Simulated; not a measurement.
# AsF₃: geometry at several levels

Wanted for AsF₃: geometry at several levels.

Computed with an electronic-structure code (the levels named in each step, unless a step's input says otherwise).

**What was measured.**

Arsenic trifluoride is a pyramidal molecule of C₃ᵥ symmetry. The values below are for the gas and are taken from reference works.

The As–F bond length is given as 1.706 Å [8], as 1.710 Å from electron diffraction and microwave work [7], and, in an older value, as 1.712 ± 0.005 Å [9]. The F–As–F angle is given as 95.8° [5], 95.9°, again from electron diffraction and microwave work [7], and 96.2° [6]. These values span 0.006 Å and 0.4°. A rotational constant of 0.1961011 cm⁻¹ is listed [10]; its size matches B, for rotation about an axis perpendicular to the threefold axis. Arsenic and fluorine each have a single stable isotope, so it refers to one isotopologue.

The vibrational frequencies are 738.5 cm⁻¹ for the symmetric stretch ν₁ (A₁), 336.8 cm⁻¹ for the symmetric bend ν₂ (A₁), 698.8 cm⁻¹ for the degenerate stretch ν₃ (E) and 262.0 cm⁻¹ for the degenerate bend ν₄ (E) [4]. Anharmonicity places observed stretching fundamentals below the harmonic frequencies, here by roughly 1%, which is far more than the last quoted digit.

The electric dipole moment is 2.59 ± 0.05 D [3]. In the ultraviolet photoelectron spectrum the first band, assigned to ionisation from an a₁ orbital, has a vertical energy of 13.00 eV [11].

The enthalpy of formation of the gas from the elements is −187.80 kcal/mol at 298 K and −186.82 kcal/mol at 0 K [2]. An older compilation gives −218.3 kcal/mol at 25 °C [1]; this is about 30 kcal/mol more negative than the usual value, near −188 kcal/mol, and is doubtful. Zero-point energy is greater in the molecule than in the elements from which it forms, so a static reaction energy should be more negative than the 0 K enthalpy, by roughly 2 kcal/mol.

Sources

[1] a printed reference work, on standard heats of formation of inorganic compounds
[2] a printed reference work, on standard thermochemical data for arsenic and barium compounds
[3] a printed reference work, on gas-phase electric dipole moments of inorganic molecules
[4] a printed reference work, on vibrational frequencies of pyramidal inorganic molecules and ions
[5] a printed reference work, on bond angles and electron pair repulsion in molecules
[6] a printed reference work, on shapes of AB3 molecules and bond angles
[7] a printed reference work, on gas-phase structures of small inorganic molecules
[8] a printed reference work, on bond lengths and angles of gas-phase molecules
[9] a printed reference work, on bonding and structure of organoarsenic and organoantimony compounds
[10] a printed reference work, on rotational constants and geometries of four-atomic molecules
[11] a printed reference work, on ultraviolet photoelectron ionization energies of small molecules

Compared below:

From a printed reference work, data compilation, for the gas of AsF3: rotational constant 0.196101 cm⁻¹.

From NIST CCCBDB Release 22 (SRD 101), experimental dipoles, for the gas of AsF3: dipole moment 2.59 D.

The results are compared with them further down.

### Step 1. The starting structure

Bond lengths: F1–As2 1.720 Å, As2–F3 1.720 Å, As2–F4 1.720 Å. Angles: F1–As2–F3 92.9°, F1–As2–F4 92.9°, F3–As2–F4 92.9°.

As a file:

```xyz
4

F    -0.8189   -1.1811   -0.5400
As   -0.0007   -0.0013    0.4071
F     1.4352   -0.1173   -0.5326
F    -0.6131    1.3030   -0.5327
```

### Step 2. A rough first relaxation, PBE-D4/def2-SVP

This run stands in another session on the same molecule. It ended at:

```xyz
4

F    -0.8579   -1.2374   -0.5272
As   -0.0007   -0.0011    0.3679
F     1.5034   -0.1231   -0.5195
F    -0.6424    1.3648   -0.5194
```

### Step 3. Relaxation, r2SCAN-D4/def2-TZVPP

Input file input.yaml:

```yaml
crystal:
  periodic: [false, false, false]
  atoms:
    - { symbol: F, position_ang: [-0.85793287, -1.23743967, -0.52722754] }
    - { symbol: As, position_ang: [-0.00069355, -0.00109291, 0.36787524] }
    - { symbol: F, position_ang: [1.50341166, -0.1230597, -0.51945645] }
    - { symbol: F, position_ang: [-0.64235525, 1.36476229, -0.51944124] }
basis:
  gaussian: { orbitals: def2-TZVPP }
hamiltonian:
  xc: r2scan
  dispersion: d4
relax:
  f_tol: 0.002
  max_steps: 150
```

Launch:

```bash
> dft run input.yaml --threads 4 --pin off --max-ram 10240MiB --backend cpu --events-out ev --progress --plain --runs-dir out
```

The log of the run, cut to the lines that bear on the results:

```text
Warning: RAYON_NUM_THREADS=4 ignored (pool sized by the plan → 4); use --threads N
[...]
Functional definition: r2SCAN
[...]
841 factors; their error is unknown
[...]
mean field -68994.45071368 eV, -2535.4992976094 hartree, gradient 2.9e-6 eV, S^2 0.000000; 0 other end points of the search recorded, 0 dependent functions left out
[...]
reference -68994.45071885 eV, -2535.4992977993 hartree; 30, 30 occupied and 111, 111 virtual orbitals, 841 factors
relax step   1: F+E_penalty+E_count = -68994.46454379 eV  Δ(F+E_penalty+E_count) = +0.000e0 eV  max|allowed force component| = 1.103e0 eV/Å  Δτ_max = 0.0000 Å  (27 SCF iters, accepted)
[...]
relax step   4: F+E_penalty+E_count = -68994.50796495 eV  Δ(F+E_penalty+E_count) = -2.281e-3 eV  max|allowed force component| = 6.317e-3 eV/Å  Δτ_max = 0.0105 Å  (30 SCF iters, accepted)
[...]
relax step   5: F+E_penalty+E_count = -68994.50797030 eV  Δ(F+E_penalty+E_count) = -5.348e-6 eV  max|allowed force component| = 1.886e-4 eV/Å  Δτ_max = 0.0005 Å  (32 SCF iters, accepted)
841 factors; their error is unknown
[...]
mean field -68994.49410416 eV, -2535.5008921800 hartree, gradient 1.4e-5 eV, S^2 0.000000; 1 other end points of the search recorded, 0 dependent functions left out
[...]
reference -68994.49410929 eV, -2535.5008923688 hartree; 30, 30 occupied and 111, 111 virtual orbitals, 841 factors
Total energy: -68994.50797544 eV, -2535.5014019402 hartree
Atom 0 at    -0.837899    -1.208531    -0.526885 Å, force     0.000011     0.000017     0.000066 eV/Å
Atom 1 at    -0.000704    -0.001107     0.367234 Å, force    -0.000003    -0.000005    -0.000189 eV/Å
Atom 2 at     1.468338    -0.120121    -0.519307 Å, force    -0.000011    -0.000001     0.000061 eV/Å
Atom 3 at    -0.627305     1.332928    -0.519292 Å, force     0.000003    -0.000011     0.000061 eV/Å
Dipole moment:    -0.000972    -0.001408     0.492120 e Å
```

It took 13 s on 4 threads of Intel Xeon at 2.70GHz, shared host; peak memory 0.27 GiB.

Step by step:

```
step  E - E(step 1) (eV)  largest force component (eV/Å)
   1              0.0000                          1.1028
   2             -0.0337                          0.7071
   3             -0.0411                          0.3550
   4             -0.0434                          0.0063
   5             -0.0434                          0.0002
```

Step 1 is the start.

Before: Bond lengths: F1–As2 1.751 Å, As2–F3 1.751 Å, As2–F4 1.751 Å. Angles: F1–As2–F3 96.5°, F1–As2–F4 96.5°, F3–As2–F4 96.5°.

After: Bond lengths: F1–As2 1.720 Å, As2–F3 1.720 Å, As2–F4 1.720 Å. Angles: F1–As2–F3 95.7°, F1–As2–F4 95.7°, F3–As2–F4 95.7°.

### Step 4. Relaxation, B3LYP-D4/def2-TZVPP

input.yaml, as its differences from that of step 3:

```diff
@@ -10,3 +10,3 @@
 hamiltonian:
-  xc: r2scan
+  xc: { name: B3LYP }
   dispersion: d4
```

Launch:

```bash
> dft run input.yaml --threads 4 --pin off --max-ram 10240MiB --backend cpu --events-out ev --progress --plain --runs-dir out
```

The log of the run, cut to the lines that bear on the results:

```text
Warning: RAYON_NUM_THREADS=4 ignored (pool sized by the plan → 4); use --threads N
[...]
Functional definition: B3LYP
[...]
884 factors; their error is unknown
[...]
mean field -68999.07658221 eV, -2535.6692951422 hartree, gradient 5.7e-5 eV, S^2 0.000000; 0 other end points of the search recorded, 0 dependent functions left out
[...]
reference -68999.07673426 eV, -2535.6693007300 hartree; 30, 30 occupied and 111, 111 virtual orbitals, 884 factors
relax step   1: F+E_penalty+E_count = -68999.18033287 eV  Δ(F+E_penalty+E_count) = +0.000e0 eV  max|allowed force component| = 7.963e-1 eV/Å  Δτ_max = 0.0000 Å  (26 SCF iters, accepted)
[...]
relax step   4: F+E_penalty+E_count = -68999.20024653 eV  Δ(F+E_penalty+E_count) = -2.826e-3 eV  max|allowed force component| = 2.766e-3 eV/Å  Δτ_max = 0.0125 Å  (30 SCF iters, accepted)
[...]
relax step   5: F+E_penalty+E_count = -68999.20024688 eV  Δ(F+E_penalty+E_count) = -3.500e-7 eV  max|allowed force component| = 1.649e-3 eV/Å  Δτ_max = 0.0002 Å  (32 SCF iters, accepted)
884 factors; their error is unknown
[...]
mean field -68999.09602572 eV, -2535.6700096782 hartree, gradient 1.7e-5 eV, S^2 0.000000; 1 other end points of the search recorded, 0 dependent functions left out
[...]
reference -68999.09617724 eV, -2535.6700152465 hartree; 30, 30 occupied and 111, 111 virtual orbitals, 884 factors
Total energy: -68999.20039840 eV, -2535.6738453035 hartree
Atom 0 at    -0.844845    -1.218549    -0.526450 Å, force    -0.000044    -0.000063     0.000549 eV/Å
Atom 1 at    -0.000693    -0.001091     0.365787 Å, force     0.000003     0.000005    -0.001649 eV/Å
Atom 2 at     1.480511    -0.121156    -0.518801 Å, force     0.000073    -0.000008     0.000550 eV/Å
Atom 3 at    -0.632543     1.343966    -0.518786 Å, force    -0.000033     0.000066     0.000550 eV/Å
Dipole moment:    -0.001065    -0.001541     0.544705 e Å
```

Wall time 12 s (4 threads of Intel Xeon at 2.70GHz, shared host); peak memory 0.29 GiB.

The steps of the relaxation:

```csv
step,energy from step 1 (eV),largest force component (eV/Å)
1,0.0000,0.7963
2,-0.0154,0.4577
3,-0.0171,0.3619
4,-0.0199,0.0028
5,-0.0199,0.0016
```

Step 1 is the start.

Before: Bond lengths: F1–As2 1.751 Å, As2–F3 1.751 Å, As2–F4 1.751 Å. Angles: F1–As2–F3 96.5°, F1–As2–F4 96.5°, F3–As2–F4 96.5°.

After: Bond lengths: F1–As2 1.729 Å, As2–F3 1.729 Å, As2–F4 1.729 Å. Angles: F1–As2–F3 96.0°, F1–As2–F4 96.0°, F3–As2–F4 96.0°.

### Step 5. The levels compared

```
               level  F1–As2 (Å)  As2–F3 (Å)  As2–F4 (Å)  rotational constants (MHz)  dipole (D)  CPU time
r2SCAN-D4/def2-TZVPP      1.7199      1.7199      1.7199        5785, 5784.7, 4090.4        2.36      43 s
 B3LYP-D4/def2-TZVPP      1.7294      1.7294      1.7294      5724.7, 5724.7, 4023.4        2.62      38 s
```

Constants are for the commonest isotopes at the equilibrium geometry; times are CPU times of the relaxations.

### Step 6. Summary of results

| quantity | value |
| --- | --- |
| F1–As2 at B3LYP-D4/def2-TZVPP | 1.729 Å |
| As2–F3 at B3LYP-D4/def2-TZVPP | 1.729 Å |
| As2–F4 at B3LYP-D4/def2-TZVPP | 1.729 Å |

What this shows: The F–As distance spreads over 0.009 Å, from r2SCAN-D4/def2-TZVPP (shortest) to B3LYP-D4/def2-TZVPP. The geometry at B3LYP-D4/def2-TZVPP gives a rotational constant B of 0.19095 cm⁻¹ for the commonest isotopes; measured is 0.196101 cm⁻¹ (a printed reference work, data compilation), a miss of -2.6 %. Ground-state constants hold zero-point motion. The misses by level: r2SCAN-D4/def2-TZVPP -1.6 % (43 s); B3LYP-D4/def2-TZVPP -2.6 % (38 s). A measured dipole moment of AsF3 is 2.59 D (NIST CCCBDB Release 22 (SRD 101), experimental dipoles); the calculated 2.62 D misses it by +1.0 %. That is B3LYP-D4/def2-TZVPP.
